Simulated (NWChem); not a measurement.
# One shape, several levels: C4H8 (SMILES C=C(C)C)

Wanted: a comparison of 6 runs (HF/STO-3G, HF/3-21G, M06-2X/6-31G*, PBE0/6-31G*, r2SCAN/6-31G*, B3LYP/6-31G*) of C4H8. 

The results are computed with NWChem 7.3.0.

**What is known from experiment.**

Isobutene, C₄H₈: measured properties of the free molecule

Millimetre and submillimetre absorption spectroscopy of low-pressure gas at room temperature gives the rotational constants of the main isotopologue in its ground vibrational state: A = 9133.36452 ± 0.00012 MHz, B = 8381.87456 ± 0.00012 MHz and C = 4615.97690 ± 0.00011 MHz [1]. These constants include zero-point vibrational averaging, whose effect far exceeds the quoted uncertainties; constants computed from an equilibrium geometry would normally be slightly larger.

Gas-phase infrared spectroscopy, quoted from earlier work, places the A₁ fundamental ν₄ at 1661.1 cm⁻¹ [1]. For ν₁₉ (B₁) and ν₂₂ (B₂), the middle of three band features lies at 889.7 and 3086.0 cm⁻¹ respectively [1]. The B₁ and B₂ labels exchange if the molecular axes are chosen differently. All three are anharmonic fundamentals; for the C–H stretch ν₂₂, the harmonic frequency is higher by roughly 100 cm⁻¹ or more.

Two kinds of spectroscopy give the barrier to methyl internal rotation, both quoted from earlier work. Torsional vibrations in the gas phase lead to an effective barrier of 728 ± 3 cm⁻¹, or about 2.1 kcal/mol, while a microwave study gives 2.21 kcal/mol; the source regards the two as similar, and reports a higher barrier from the solid [1]. The gas-phase difference may come from the models used to extract the barrier. An old compiled value is 9.2 kJ/mol [7], close to the microwave result.

Compiled thermochemical data give an ideal-gas formation enthalpy of −17.9 kJ/mol at 298 K [2]. An older compilation has −3.343 kcal/mol [3], less negative than the modern value of about −4.0 kcal/mol. The compiled enthalpy of combustion to liquid water, −647.2 kcal/mol [8], is also old, and about 2 kcal/mol too large in magnitude.

Other compiled values are a first ionisation energy of 9.23 eV [4], a dipole moment of 0.5 debye [5] and, from proton NMR, a shift of 4.6 ppm for the olefinic =CH₂ protons [6]. They serve as general checks rather than fine tests.

Sources

[1] "Millimetre and submillimetre spectroscopy of isobutene and its detection in the molecular cloud G+0.693" (2023, arXiv:2309.17236)
[2] a printed reference work, on hydrocarbon photochemistry in outer planet atmospheres
[3] a printed reference work, on heats and free energies of formation of compounds
[4] a printed reference work, on ionisation energies of atoms and small molecules
[5] a printed reference work, on calculated versus experimental dipole moments of hydrocarbons
[6] a printed reference work, on proton NMR chemical shifts of organic compounds
[7] a printed reference work, on rotational constants, vibrational frequencies and rotation barriers of molecules
[8] a printed reference work, on heats of combustion of organic compounds

This is context; the session makes no direct comparison.

## (1) Starting point

The species is C4H8 (12 atoms), meant as a singlet with charge 0. As SMILES, `C=C(C)C`. Geometry: relaxed at PBE0-D4/def2-TZVP.

Bond lengths: C1–C2 1.329 Å, C2–C3 1.496 Å, C2–C4 1.496 Å, C1–H5 1.085 Å, C1–H6 1.085 Å, C3–H7 1.095 Å, C3–H8 1.091 Å, C3–H9 1.095 Å, C4–H10 1.095 Å, C4–H11 1.091 Å, C4–H12 1.095 Å. Some angles: C1–C2–C3 122.2°, C1–C2–C4 122.2°, C3–C2–C4 115.7°, C2–C1–H5 121.4°, C2–C1–H6 121.4°, C2–C3–H7 110.8°, C2–C3–H8 111.8°, C2–C3–H9 110.8°, C2–C4–H10 110.8°, C2–C4–H11 111.8°.

## (2) Energy and gradient at HF/STO-3G (run 1)

c4h8.nw reads:

```
start c4h8
memory total 2200 mb

geometry units angstrom noautosym nocenter noautoz
  C    -0.574120    1.411480   -0.250890
  C    -0.080110    0.196690   -0.034980
  C     0.052960   -0.375770    1.340390
  C     0.379100   -0.686080   -1.151630
  H    -0.665480    1.815140   -1.253360
  H    -0.904100    2.041770    0.567700
  H    -0.516670   -1.306910    1.430310
  H    -0.299190    0.318290    2.104310
  H     1.096630   -0.627710    1.556930
  H    -0.178340   -1.628870   -1.155760
  H     0.254300   -0.208180   -2.123920
  H     1.435040   -0.949860   -1.029100
end

basis spherical bse
  C library STO-3G
  H library STO-3G
end

scf
  singlet
  rhf
  thresh 1e-08
  maxiter 80
  print low
end

task scf gradient
```

On the command line:

```
$ nwchem c4h8.nw > c4h8.out
```

Standard output:

```text
[...]
  functions       =    28
[...]
  wavefunction    = RHF
[...]
         Total SCF energy =   -154.243721534162
      One-electron energy =   -445.834891271460
      Two-electron energy =    171.415126520087
 Nuclear repulsion energy =    120.176043217211
        Time for solution =      1.1s
[...]
                         RHF ENERGY GRADIENTS
    atom               coordinates                        gradient
                 x          y          z           x          y          z
   1 C      -1.084929   2.667310  -0.474113   -0.009127   0.022662  -0.004017
   2 C      -0.151386   0.371690  -0.066103    0.019515  -0.048101   0.008544
   3 C       0.100080  -0.710102   2.532970   -0.004160   0.014973  -0.027166
   4 C       0.716395  -1.296503  -2.176265   -0.010442   0.020944   0.020785
   5 H      -1.257575   3.430117  -2.368507    0.000333  -0.000024  -0.004335
   6 H      -1.708501   3.858386   1.072797   -0.000796   0.001027   0.004152
   7 H      -0.976365  -2.469702   2.702894   -0.002039  -0.005773   0.000346
   8 H      -0.565387   0.601481   3.976569   -0.001629   0.003160   0.003806
   9 H       2.072330  -1.186200   2.942171    0.005477  -0.002616   0.000942
  10 H      -0.337014  -3.078118  -2.184070   -0.002070  -0.005756   0.000550
  11 H       0.480557  -0.393403  -4.013627   -0.000510   0.002096  -0.004744
[...]
```

Wall time 1.7 s (1 thread of Intel Xeon 6975P-C (Granite Rapids), shared host); peak memory 0.1 GiB.

## (3) Energy and forces at HF/3-21G (run 2)

geom.nw reads:

```
start geom
title "C4H8"
memory stack 880 mb heap 220 mb global 1100 mb

geometry noautosym nocenter noautoz
  C       -0.574120       1.411480      -0.250890
  C       -0.080110       0.196690      -0.034980
  C        0.052960      -0.375770       1.340390
  C        0.379100      -0.686080      -1.151630
  H       -0.665480       1.815140      -1.253360
  H       -0.904100       2.041770       0.567700
  H       -0.516670      -1.306910       1.430310
  H       -0.299190       0.318290       2.104310
  H        1.096630      -0.627710       1.556930
  H       -0.178340      -1.628870      -1.155760
  H        0.254300      -0.208180      -2.123920
  H        1.435040      -0.949860      -1.029100
end

basis spherical bse
  * library 3-21G
end

scf
  thresh 1e-08
  maxiter 80
end

task scf gradient
```

On the command line:

```
$ nwchem geom.nw > geom.out
```

Standard output:

```text
[...]
  functions       =    52
[...]
  wavefunction    = RHF
[...]
         Total SCF energy =   -155.246149569146
      One-electron energy =   -445.757637093498
      Two-electron energy =    170.335444307141
 Nuclear repulsion energy =    120.176043217211
        Time for solution =      1.3s
[...]
                         RHF ENERGY GRADIENTS
    atom               coordinates                        gradient
                 x          y          z           x          y          z
   1 C      -1.084929   2.667310  -0.474113   -0.002187   0.005596  -0.000983
   2 C      -0.151386   0.371690  -0.066103    0.009083  -0.022461   0.003986
   3 C       0.100080  -0.710102   2.532970   -0.002275   0.008125  -0.014426
   4 C       0.716395  -1.296503  -2.176265   -0.005607   0.011288   0.010978
   5 H      -1.257575   3.430117  -2.368507   -0.000282   0.002103  -0.007923
   6 H      -1.708501   3.858386   1.072797   -0.002231   0.003937   0.006844
   7 H      -0.976365  -2.469702   2.702894   -0.001939  -0.005199   0.000692
   8 H      -0.565387   0.601481   3.976569   -0.001915   0.003834   0.003832
   9 H       2.072330  -1.186200   2.942171    0.004952  -0.002304   0.001240
  10 H      -0.337014  -3.078118  -2.184070   -0.001867  -0.005278   0.000112
  11 H       0.480557  -0.393403  -4.013627   -0.000758   0.002734  -0.005003
[...]
```

Wall time 2 s (1 thread of Intel Xeon 6975P-C (Granite Rapids), shared host); peak memory 0.1 GiB.

Runs 3 to 5 aren't shown in full; the table further down has their settings and results.

## (4) Energy and forces at B3LYP/6-31G(d) (Cartesian functions) (run 6)

struct.nw reads:

```
start struct
memory 2200 mb

geometry units angstrom noautosym nocenter noautoz
C       -0.574120       1.411480      -0.250890
C       -0.080110       0.196690      -0.034980
C        0.052960      -0.375770       1.340390
C        0.379100      -0.686080      -1.151630
H       -0.665480       1.815140      -1.253360
H       -0.904100       2.041770       0.567700
H       -0.516670      -1.306910       1.430310
H       -0.299190       0.318290       2.104310
H        1.096630      -0.627710       1.556930
H       -0.178340      -1.628870      -1.155760
H        0.254300      -0.208180      -2.123920
H        1.435040      -0.949860      -1.029100
end

basis "ao basis" cartesian
* library 6-31G*
end

dft
xc b3lyp
grid xfine
convergence energy 1e-08
maxiter 100
mulliken
print medium
end

task dft gradient
```

On the command line:

```
$ nwchem struct.nw > struct.out
```

Standard output:

```text
[...]
          Wavefunction type:  closed shell.
          No. of atoms     :    12
          No. of electrons :    32
[...]
          Charge           :     0
          Spin multiplicity:     1
[...]
          AO basis - number of functions:    76
[...]
              XC Information
              --------------
                         B3LYP Method XC Potential
                     Hartree-Fock (Exact) Exchange  0.200
                        Slater Exchange Functional  0.800 local
                    Becke 1988 Exchange Functional  0.720 non-local
              Lee-Yang-Parr Correlation Functional  0.810
                  VWN I RPA Correlation Functional  0.190 local
[...]
 d= 0,ls=0.0,diis     1   -157.1840174491 -2.77D+02  8.74D-03  4.37D-01     3.5
[...]
 d= 0,ls=0.0,diis     8   -157.2269082251 -1.64D-09  1.47D-06  1.71D-08    26.1
         Total DFT energy =     -157.226908225088
      One electron energy =     -447.630752228338
           Coulomb energy =      194.915971743827
    Exchange-Corr. energy =      -24.688170957787
 Nuclear repulsion energy =      120.176043217211
[...]
  wavefunction    = closed shell
                         DFT ENERGY GRADIENTS
    atom               coordinates                        gradient
                 x          y          z           x          y          z
   1 C      -1.084929   2.667310  -0.474113    0.002501  -0.006000   0.001074
   2 C      -0.151386   0.371690  -0.066103   -0.000475   0.001070  -0.000195
   3 C       0.100080  -0.710102   2.532970   -0.000331   0.001427  -0.003324
   4 C       0.716395  -1.296503  -2.176265   -0.001123   0.002175   0.002686
   5 H      -1.257575   3.430117  -2.368507    0.000570  -0.001639   0.001377
   6 H      -1.708501   3.858386   1.072797    0.000837  -0.001907  -0.000749
   7 H      -0.976365  -2.469702   2.702894    0.001174   0.002187  -0.001082
   8 H      -0.565387   0.601481   3.976569    0.000615  -0.001035  -0.002290
   9 H       2.072330  -1.186200   2.942171   -0.002216   0.000754  -0.001344
  10 H      -0.337014  -3.078118  -2.184070    0.000928   0.002413   0.000783
  11 H       0.480557  -0.393403  -4.013627   -0.000018  -0.000432   0.002548
[...]
```

Wall time 32 s (1 thread of Intel Xeon 6975P-C (Granite Rapids), shared host); peak memory 0.16 GiB.

## (5) The series

```
run                                level  iteration cap  module  energy (Eh)  largest force (eV/Å)  wall time
  1                            HF/STO-3G             80     scf  -154.243722                 2.705      1.7 s
  2                             HF/3-21G             80     scf  -155.246150                 1.263        2 s
  3  M06-2X/6-31G* (spherical functions)            100     dft  -157.131609                 0.222       44 s
  4    PBE0/6-31G* (spherical functions)            100     dft  -157.019674                 0.242       30 s
  5  r2SCAN/6-31G* (spherical functions)            100     dft  -157.108836                 0.467       43 s
  6   B3LYP/6-31G* (Cartesian functions)            100     dft  -157.226908                 0.339       32 s
```

## (6) Results

| quantity | value |
| --- | --- |
| run 6: total energy | -157.22691 Eh |
| run 6: dipole moment | 0.52 D |
| run 6: HOMO energy | -6.52 eV |
| run 6: LUMO energy | 0.90 eV |
| run 6: HOMO–LUMO gap | 7.43 eV |
| run 6: largest force on an atom | 0.339 eV/Å |

In words: Over runs 2, 4, 5, 6 the dipole moment (its size) runs from 0.49 D (HF/3-21G) to 0.57 D (r2SCAN/6-31G*). The two ends differ in method and basis. Over runs 2, 4, 5, 6 the HOMO–LUMO gap runs from 6.08 eV (r2SCAN/6-31G*) to 14.60 eV (HF/3-21G). Totals of different functionals can't be ranked against each other. In run 1 the basis is minimal, so the values are rough. All runs together took 2.6 min, the longest 44 s.
